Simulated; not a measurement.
**Two structures of Au: comparison of enthalpies under pressure from a Python script**

At what pressure does Au change structure? Wanted for two structures of Au: a comparison of enthalpies under pressure.

All numbers are computed with the Python package of the program. Level of theory: DFT PBEsol, plane waves, PAW.

**The experiment to reproduce.**

Q: How large is the unit cell?

A: X-ray diffraction on 99.999% pure powder gives a volume of 67.854 ± 0.002 Å³ for the four-atom cell at 300 K, taken from a fit to data reaching almost to the melting point [3]. Extrapolation to 0 K with a Grüneisen–Debye model that includes vacancies gives 67.1671 ± 0.0003 Å³ [3]. The difference, about 1%, is the thermal expansion to be allowed for when a static calculation is set against the room-temperature cell. An EXAFS fit for gold foil puts the nearest neighbours at 2.85 ± 0.01 Å [1], slightly shorter than the distance that follows from the measured cell volume.

Q: How stiff is it?

A: The ambient isothermal bulk modulus from earlier ultrasonic work is quoted as 167 GPa [2]. With the modulus held at that value, Vinet fits give a pressure derivative of 6.075 ± 0.006 for diamond-anvil data to 414 GPa, taken without a pressure medium, and 5.9 ± 0.1 for earlier data in helium to 131 GPa [2]. Freeing the modulus in the fit to 414 GPa yields 157 ± 2 GPa and a derivative of 6.35 ± 0.04 [2]. The two parameters are correlated, so they belong together as a pair. For the modulus itself the ultrasonic value is the better test, because the free fit extrapolates back to zero pressure and includes data above 275 GPa, where the gold and platinum peaks merge [2].

Q: How much does it expand on heating?

A: The powder data give a volumetric coefficient of (4.18 ± 0.02) × 10⁻⁵ /K at 300 K, and an earlier experimental value is quoted as 4.28 × 10⁻⁵ /K [3]. A 26 nm film with (111) texture, held by a silicon substrate, expands along its normal by 18.3 × 10⁻⁶ /K between 25 and 150 °C [8]. This linear coefficient exceeds a third of the bulk volumetric one, which the source explains by the low expansion of the substrate and the Poisson effect [8]. The Debye temperature drawn from the powder expansion is 173 ± 2 K without vacancies in the model and 182 K with them [3].

Q: Where do the electron levels lie in photoemission?

A: The Au 4f₇/₂ binding energy is 84.00 eV in films on Bi₂Se₃ [7], 84.02 eV in a sputter-cleaned film grown by atomic layer deposition [6], and 84.1 eV in gold pads on hydrogen-terminated diamond [5]. The 4f₅/₂ line of the second film lies at 87.74 eV [6], a spin-orbit splitting of 3.72 eV. The valence band of clean Au(111) has a sharp 5d peak 2.7 eV below the Fermi level and another peak at 6.2 eV, with a broad hump between them [4].

Q: What are its optical constants in the green?

A: Ellipsometry at 5460.73 Å on a flamed gold slide gives n − jk with n = 0.446 and k = 2.134 in air, and n = 0.528 and k = 2.165 under water [9]. The index of the metal itself should not depend on the medium, so the difference probably reflects the surface or the measurement. These are effective values without correction for a surface film, and both k values lie somewhat below the roughly 2.4 usual for gold at this wavelength.

Sources

[1] "Two-dimensional gold nanostructures with high activity for selective oxidation of carbon–hydrogen bonds" (2015, doi:10.1038/ncomms7957)
[2] "Exploring toroidal anvil profiles for larger sample volumes above 4 Mbar" (2024, doi:10.1038/s41598-024-61861-2)
[3] "The thermal expansion of gold: point defect concentrations and pre-melting in a face-centred cubic metal" (2018, doi:10.1107/S1600576718002248)
[4] "Electronic structure of Au-Sn compounds grown on Au(111)" (2019, arXiv:1911.10002)
[5] "Interfacial energy barrier height of Al$_2$O$_3$/H-terminated (111) diamond heterointerface investigated by X-ray photoelectron spectroscopy" (2017, arXiv:1703.01778)
[6] "Reductive Thermal Atomic Layer Deposition Process for Gold" (2023, doi:10.1021/acsmaterialsau.2c00075)
[7] "Chemical Interactions at the Interface of Au on Bi2Se3 Topological Insulator" (2024, doi:10.1021/acs.jpcc.4c04241)
[8] "Laser-initiated electron and heat transport in gold-skutterudite CoSb$_3$ bilayers resolved by pulsed x-ray scattering" (2024, arXiv:2407.11028)
[9] "Treasure of the Past VII: Measurement of the Thickness and Refractive Index of Very Thin Films and the Optical Properties of Surfaces by Ellipsometry" (2001, doi:10.6028/jres.106.025)

Compared below:

From a printed reference work (data compilation), for a bulk crystal of Au at 300 K: lattice constant a 4.078 Å.

The runs below try to reproduce these values; the comparison stands at the end.

### Step 1. The structure

Au Fm-3m: Symmetry: Fm-3m, No. 225, cubic system. The conventional cell has a = 4.070 Å, b = 4.070 Å, c = 4.070 Å, α = 90.00°, β = 90.00°, γ = 90.00°. Au (site symmetry m-3m) is surrounded by 12 Au at 2.88 Å.

Au P6_3/mmc: Symmetry: P6_3/mmc, No. 194, hexagonal system. The conventional cell has a = 2.880 Å, b = 2.880 Å, c = 4.703 Å, α = 90.00°, β = 90.00°, γ = 120.00°. Au (site symmetry -6m2) has 12 Au at 2.88 Å as nearest neighbours.

The script holds or builds the structure itself.

### Step 2. The script

The input, transition.py:

```python
"""Pressure at which two phases of Au cross."""

import dft as az
import numpy as np


def fcc(first, a):
    return (
        az.Lattice.fcc(a)
        .space_group(225)
        .atom(first, (0, 0, 0))
        .primitive()
    )


def hcp(first, a):
    return (
        az.Lattice.from_parameters(a, a, 1.633 * a, alpha=90, beta=90, gamma=120)
        .space_group(194)
        .atom(first, (1 / 3, 2 / 3, 0.25))
    )


def solve(name, crystal, pressure=0.0):
    calc = (
        crystal.calculation()
        .functional(az.Functional.PBESOL)
        .basis(14 * az.Ha)
        .mixing("anderson", beta=0.3)
        .kpoints(spacing=0.3)
        .occupations("gaussian", width=0.1)  # smearing steadies the SCF of a metal
    )
    calc = calc.relax(force_tolerance=0.02, max_steps=40, cell=True, pressure=pressure)
    return calc.run(threads=1, pin="off")


def volume_per_atom(outcome):
    return abs(np.linalg.det(outcome.lattice.cell_ang)) / len(outcome.lattice.sites)

phases = {}
phases["fcc"] = fcc("Au", 4.07)
phases["hcp"] = hcp("Au", 2.88)

# H = E + PV, with 1 eV per cubic angstrom equal to 160.2 GPa
pressures = [0, 10, 20, 30]
enthalpy, volume = {name: [] for name in phases}, {name: [] for name in phases}
for p in pressures:
    for name, crystal in phases.items():
        o = solve(name, crystal, pressure=p)
        volume[name].append(volume_per_atom(o))
        enthalpy[name].append(o.report["energy_sigma0_ev"] / len(o.lattice.sites) + p * volume[name][-1] / 160.21766)
gap = np.array(enthalpy["hcp"]) - np.array(enthalpy["fcc"])
rows = [(p, va, vb, 1000 * d) for p, va, vb, d in zip(pressures, volume["fcc"], volume["hcp"], gap)]
print("   P (GPa)  V fcc (A^3/atom)  V hcp (A^3/atom)  H(hcp) - H(fcc) (meV/atom)")
for row in rows:
    print(f"{row[0]:10d}  {row[1]:16.3f}  {row[2]:16.3f}  {row[3]:+26.1f}")
crossings = [p0 - g0 * (p1 - p0) / (g1 - g0) for p0, p1, g0, g1 in zip(pressures, pressures[1:], gap, gap[1:]) if g0 * g1 < 0]
print("crossing near", [round(float(p), 1) for p in crossings], "GPa") if crossings else print("no crossing in this range")
```

### Step 3. Launch

Run with:

```console
python transition.py
```

Log:

```text
DeckWarning: basis.ecutwfc = 380.959407443832 eV is below the records' recommended 420 eV, and the density's cutoff is lower with it unless basis.ecutrho_ratio is high enough to keep the records' density cutoff: compare with a run at a higher cutoff
   P (GPa)  V fcc (A^3/atom)  V hcp (A^3/atom)  H(hcp) - H(fcc) (meV/atom)
         0            17.010            17.023                        +6.1
        10            16.195            16.202                        +6.7
        20            15.576            15.582                        +7.1
        30            15.072            15.082                        +7.3
no crossing in this range
```

(Warnings from the package without file and line.)

Wall time 30 s (1 thread of Arm Neoverse V2, shared host); peak memory 0.36 GiB.

### Step 4. Run by run

The 8 runs, in the order started:

| run | system | space group at the end | pressure asked (GPa) | energy from run 1 (meV/atom) | final volume (Å³/atom) | pressure (GPa) | SCF cycles in all | CPU time (s) |
| --- | --- | --- | --- | --- | --- | --- | --- | --- |
| 1 | Au (1 atom) | Fm-3m | 0 | 0.00 | 17.01 | 0.02 | 26 | 1.7 |
| 2 | Au (2 atoms) | P6_3/mmc | 0 | 6.13 | 17.02 | 0.00 | 31 | 5 |
| 3 | Au (1 atom) | Fm-3m | 10 | 24.04 | 16.20 | 9.97 | 28 | 1.7 |
| 4 | Au (2 atoms) | P6_3/mmc | 10 | 30.32 | 16.20 | 9.98 | 34 | 5 |
| 5 | Au (1 atom) | Fm-3m | 20 | 81.27 | 15.58 | 19.97 | 30 | 2 |
| 6 | Au (2 atoms) | P6_3/mmc | 20 | 87.49 | 15.58 | 19.97 | 34 | 5.2 |
| 7 | Au (1 atom) | Fm-3m | 30 | 159.59 | 15.07 | 29.98 | 26 | 1.7 |
| 8 | Au (2 atoms) | P6_3/mmc | 30 | 165.02 | 15.08 | 29.98 | 33 | 5 |

Energies are extrapolated to zero smearing width, as in the script. 

Enthalpy H = E + pV of the second structure less the first:

| pressure (GPa) | ΔH (meV/atom) |
| --- | --- |
| 0 | 6.1 |
| 10 | 6.7 |
| 20 | 7.1 |
| 30 | 7.3 |

### Step 5. How the relaxation of run 1 went

The steps of the relaxation:

| step | E - E(step 1) (eV/cell) | largest force component (eV/Å) | pressure (GPa) | volume (Å³) |
| --- | --- | --- | --- | --- |
| 1 | 0.0000 | 0.0000 | 1.67 | 16.85 |
| 2 | 0.0022 | 0.0000 | -2.91 | 17.30 |
| 3 | -0.0007 | 0.0000 | -0.06 | 17.02 |
| 4 | -0.0007 | 0.0000 | 0.00 | 17.01 |
| 5 | -0.0008 | 0.0000 | 0.02 | 17.01 |

Step 1 is the start. Step 2 was tried and not accepted. The cutoff lies under the recommended one, as the log warns, so the cell and pressures carry a basis error.

Lengths and angles in the start's conventional setting:

«Before» is this run's own start, a guessed cell, not the cell at zero pressure.

|  | before | after | change |
| --- | --- | --- | --- |
| a (Å) | 4.070 | 4.082 | +0.3 % |
| b (Å) | 4.070 | 4.082 | +0.3 % |
| c (Å) | 4.070 | 4.082 | +0.3 % |
| volume (Å³/atom) | 16.85 | 17.01 | +0.9 % |
| shortest distance (Å) | 2.878 | 2.887 | +0.3 % |
| space group (0.01 Å) | Fm-3m | Fm-3m | same |

Forces and stress were held to the start's 48 operations: a distortion of lower symmetry was not tested.

### Step 6. The relaxation of run 2, step by step

The steps of the relaxation:

```csv
step,energy from step 1 (eV/cell),largest force component (eV/Å),pressure (GPa),volume (Å³)
1,0.0000,0.0000,1.39,33.78
2,-0.0011,0.0000,-2.63,34.58
3,-0.0063,0.0000,-0.27,34.09
4,-0.0064,0.0000,0.00,34.04
5,-0.0066,0.0000,0.02,34.04
6,-0.0066,0.0000,0.00,34.05
7,-0.0066,0.0000,0.00,34.05
```

Step 1 is the start. The cutoff lies under the recommended one, as the log warns, so the cell and pressures carry a basis error.

«Before» is this run's own start, a guessed cell, not the cell at zero pressure.

|  | before | after | change |
| --- | --- | --- | --- |
| a (Å) | 2.880 | 2.866 | -0.5 % |
| b (Å) | 2.880 | 2.866 | -0.5 % |
| c (Å) | 4.703 | 4.786 | +1.8 % |
| volume (Å³/atom) | 16.89 | 17.02 | +0.8 % |
| shortest distance (Å) | 2.880 | 2.866 | -0.5 % |
| space group (0.01 Å) | P6_3/mmc | P6_3/mmc | same |

Forces and stress were held to the start's 24 operations: a distortion of lower symmetry was not tested.

### Step 7. Summary of results

| quantity | value |
| --- | --- |
| runs compared | 8 |
| crossing of the enthalpies | none in the range |

**Reading.** The first structure (Fm-3m) stays lower over the whole range, and pressure widens its lead. Against the measured lattice constant a of Au, 4.078 Å (300 K; a printed reference work (data compilation)), the calculated 4.082 Å is off by +0.1 %. That is the cell relaxed with PBEsol, without thermal expansion or zero-point motion. In run 1, over 2 moves the cell grew by 0.9 % in volume, and the space group stayed Fm-3m. In run 2, the volume grew by 0.8 % over 4 moves, and the space group stayed P6_3/mmc. Notes:
- These settings explore the input space; cutoff and mesh may be short of convergence.
- The cutoff lies under the one recommended for these potentials.
- At a fixed pressure a relaxation lowers the enthalpy F + PV, while F alone can rise.
- Spin-orbit coupling, which matters for elements this heavy, is left out.
- Only these two structures are compared, at zero temperature and with their symmetry kept; either may be hypothetical, and another phase may be lower than both. Differences under about 10 meV an atom lie within the error of mesh and functional.
- The cells are prototypes set up for this calculation and needn't exist.
